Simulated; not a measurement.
**Tin, alpha-Sn (diamond) under LDA: convergence with the cold (Marzari-Vanderbilt) smearing**

Aim: find which cold (Marzari-Vanderbilt) smearing width is enough for energy and pressure. The geometry was relaxed under LDA beforehand and stays fixed; 7 values are run, from 0.01 to 1.0 eV. Wanted are the values from which on the energy stays within 10 and 1 meV/atom, and the pressure within 0.5 GPa, of the narrowest run. Within the series other settings stay, but some runs also write fields, which adds to their time. Spin polarisation is left out.

Computed with an electronic-structure code (DFT LDA, plane waves with PAW, scalar-relativistic, unless a step says otherwise).

### Step 1. The system as given

The structure is cubic, space group Fd-3m (No. 227). The conventional cell has a = 6.476 Å, b = 6.476 Å, c = 6.476 Å, α = 90.00°, β = 90.00°, γ = 90.00°. Sn (site symmetry -43m) is surrounded by 4 Sn at 2.80 Å.

As a file:

```
Sn
1.0
     0.00000    3.23808    3.23808
     3.23808    0.00000    3.23808
     3.23808    3.23808    0.00000
Sn
2
Direct
  0.50000 0.50000 0.50000
  0.75000 0.75000 0.75000
```

### Step 2. Run at 0.01 eV

The run at 0.01 eV.

input.yaml reads:

```yaml
crystal:
  lattice:
    - [0.0, 3.2380799619, 3.2380799619]
    - [3.2380799619, 0.0, 3.2380799619]
    - [3.2380799619, 3.2380799619, 0.0]
  atoms:
    - { symbol: Sn, position: [0.5, 0.5, 0.5] }
    - { symbol: Sn, position: [0.75, 0.75, 0.75] }
hamiltonian:
  xc: lda
  pseudopotentials:
    kind: paw
    paw:
      Sn: "pseudopotentials/Sn.paw"
basis:
  ecutwfc: 420
  fft_grid_basis: typed
kpoints:
  mp_grid: { grid: [9, 9, 9], shift: [0, 0, 0] }
magnetization:
  spin_polarized: false
scf:
  occupations: { method: cold, width: 0.01 }
  lower_state_search: "off"
output:
  stress: true
```

Started as:

```sh
$ dft run input.yaml --threads 2 --pin off --max-ram 5120MiB --backend cpu --events-out ev --progress --plain --runs-dir out
```

### Step 3. Run at 0.03 eV

The run at 0.03 eV.

Changes to input.yaml since step 2:

```diff
@@ -22,3 +22,3 @@
 scf:
-  occupations: { method: cold, width: 0.01 }
+  occupations: { method: cold, width: 0.03 }
   lower_state_search: "off"
```

### Step 4. Run at 0.1 eV

The run at 0.1 eV.

Changes to input.yaml since step 3:

```diff
@@ -22,3 +22,3 @@
 scf:
-  occupations: { method: cold, width: 0.03 }
+  occupations: { method: cold, width: 0.1 }
   lower_state_search: "off"
```

### Step 5. Run at 0.2 eV

The run at 0.2 eV.

Changes to input.yaml since step 4:

```diff
@@ -22,3 +22,3 @@
 scf:
-  occupations: { method: cold, width: 0.1 }
+  occupations: { method: cold, width: 0.2 }
   lower_state_search: "off"
```

### Step 6. Run at 0.3 eV

The run at 0.3 eV.

Changes to input.yaml since step 5:

```diff
@@ -22,3 +22,3 @@
 scf:
-  occupations: { method: cold, width: 0.2 }
+  occupations: { method: cold, width: 0.3 }
   lower_state_search: "off"
```

### Step 7. Run at 0.6 eV

The run at 0.6 eV.

Changes to input.yaml since step 6:

```diff
@@ -22,3 +22,3 @@
 scf:
-  occupations: { method: cold, width: 0.3 }
+  occupations: { method: cold, width: 0.6 }
   lower_state_search: "off"
```

### Step 8. Run at 1.0 eV

The run at 1.0 eV.

Changes to input.yaml since step 7:

```diff
@@ -22,3 +22,3 @@
 scf:
-  occupations: { method: cold, width: 0.6 }
+  occupations: { method: cold, width: 1.0 }
   lower_state_search: "off"
@@ -26 +26,5 @@
   stress: true
+  write_density: true
+  write_potential: true
+  elf: true
+  volumetric_format: npy
```

(Steps that only read results are left out.)

Q: Predict the outcome of this session.

**Answer**, as computed:

| quantity | value |
| --- | --- |
| E(σ → 0) stays within 10 meV/atom of 0.01 eV | up to 1.0 eV |
| E(σ → 0) stays within 1 meV/atom | up to 0.3 eV |
| pressure stays within 0.5 GPa | up to 1.0 eV |
| pressure at 0.01 eV | -0.09 GPa |
| energy of a separate run on a finer mesh (14×14×14) | -2.9 meV/atom from 0.01 eV |

What this shows: The far end, 1.0 eV, lies +0.9 meV/atom and -0.4 GPa from the yardstick. Over the range F shifts by +42.3 meV/atom, while E(σ → 0) shifts by +0.9. This scheme cancels the term in the square of the width, so F moves little up to 0.2 eV. The mesh (9×9×9) is fixed, so the narrowest widths carry a k-point error of their own. The yardstick itself is unsettled by 2.9 meV/atom against the finer mesh, so the thresholds above hold only within this series, and wider smearing, which averages over more states, can land nearer the fine-mesh value than the narrowest does.

**Sources of the measured values.**

Gray tin (α-Sn): measured properties of the diamond-structure phase

In gray tin each atom is bound covalently to four tetrahedral neighbours in the diamond structure (Fd-3m), and reference works give a cubic lattice constant of 6.4892 Å at room temperature [4] and a density of 5.75 g/cm³ [7]. This open structure is the stable one only below the transition to metallic white tin at 286.2 K, so gray tin at room temperature is metastable.

The two phases lie close in energy. Forming gray tin from white tin at the transition has a compiled enthalpy of −2.25 kJ/mol [2]. That figure includes the thermal and zero-point energies of both phases, whose difference is not negligible beside so small a quantity, and it should not be equated with a static energy difference.

The lattice vibrations were measured on a bulk crystal at 90 K by inelastic neutron scattering, and the frequencies are quoted here from a compilation. The optical mode at Γ lies at 6.00 ± 0.06 THz [1]. At X the modes are TA 1.25 ± 0.06, LA/LO 4.67 ± 0.06 and TO 5.51 ± 0.08 THz; at L they are TA 1.00 ± 0.04, LA 4.15 ± 0.04, LO 4.89 ± 0.08 and TO 5.74 ± 0.12 THz [1]. The compiled molar heat capacity at constant pressure is 19.09 J/(mol K) at 100 K [1] and 25.656 J/(mol K) at the transition [2]. A compiled standard entropy of 44.8 J/(mol K) [8] is slightly above the usual value, near 44.

The bonding leaves no gap between filled and empty states: the compiled band gap at 300 K is 0.0 eV [6], as expected of a zero-gap semimetal. The light electron at Γ8 has a density-of-states mass of 0.0236 ± 0.0002 m₀ at 1.3 K [10]. Interband magnetoreflection gives hole masses of 0.195 m₀ at Γ8 and 0.058 m₀ at Γ7 [10]. Infrared reflectance at room temperature gives a high-frequency dielectric constant of 24 [9].

At higher energies, reflectance shows a valence-band splitting of 0.47 eV in the E1 peak [14]. The same compilation places the X4 to X1 transition at 3.5 eV at room temperature [14], but this is an old assignment of the E2 peak, and the number is safer as a peak position than as a level separation at X.

One value comes from a strained film. For 20 nm of α-Sn grown by molecular-beam epitaxy on InSb(100), under about 0.22 % in-plane compression, conversion electron Mössbauer spectroscopy at room temperature gives a ¹¹⁹Sn isomer shift of 2.13 ± 0.01 mm/s relative to SnO₂ [5]. The α-Sn peak dominates the spectra, with a small SnO₂ peak beside it [5].

Some values filed under gray tin belong to white tin and are no test of the diamond structure. Among them are the superconducting critical temperature of 3.722 ± 0.001 K [13], the resistivity of 11.4 × 10⁻⁶ Ω cm at 20 °C [11] and the sublimation enthalpy of 301.2 ± 1.7 kJ/mol at 298.15 K [3]. A linear expansion coefficient of 21.2 × 10⁻⁶ /K at room temperature [12] probably belongs there too, since gray tin expands far less.

Sources

[1] a printed reference work, on heat capacities and phonon frequencies of group IV semiconductors
[2] a printed reference work, on thermodynamic properties of polymorphic elements and minerals
[3] a printed reference work, on standard thermochemical values of elements and compounds
[4] a printed reference work, on crystal structure and properties of common semiconductors
[5] "Structural and electronic properties of the pure and stable elemental 3D topological Dirac semimetal $\alpha$-Sn" (2019, arXiv:1912.01470)
[6] a printed reference work, on band gaps and properties of common semiconductors
[7] a printed reference work, on properties of elemental and III-V semiconductors
[8] a printed reference work, on standard thermodynamic properties of inorganic and organic substances
[9] a printed reference work, on dielectric, optical and structural data of semiconductors
[10] a printed reference work, on effective masses and transport in group IV semiconductors
[11] a printed reference work, on electrical resistivities of metals, alloys and insulators
[12] a printed reference work, on dielectric and thermal expansion data for electronic materials
[13] a printed reference work, on critical temperatures and properties of superconducting elements
[14] a printed reference work, on interband reflectance and modulation spectroscopy of semiconductors

Run times: 8 timed runs behind this (inputs of 2 atoms) took 0.59 to 1.6 s of wall time each (median 0.66 s), on 2 threads of Intel Xeon 6975P-C (Granite Rapids). The hosts were shared with other jobs. The program was a development build.
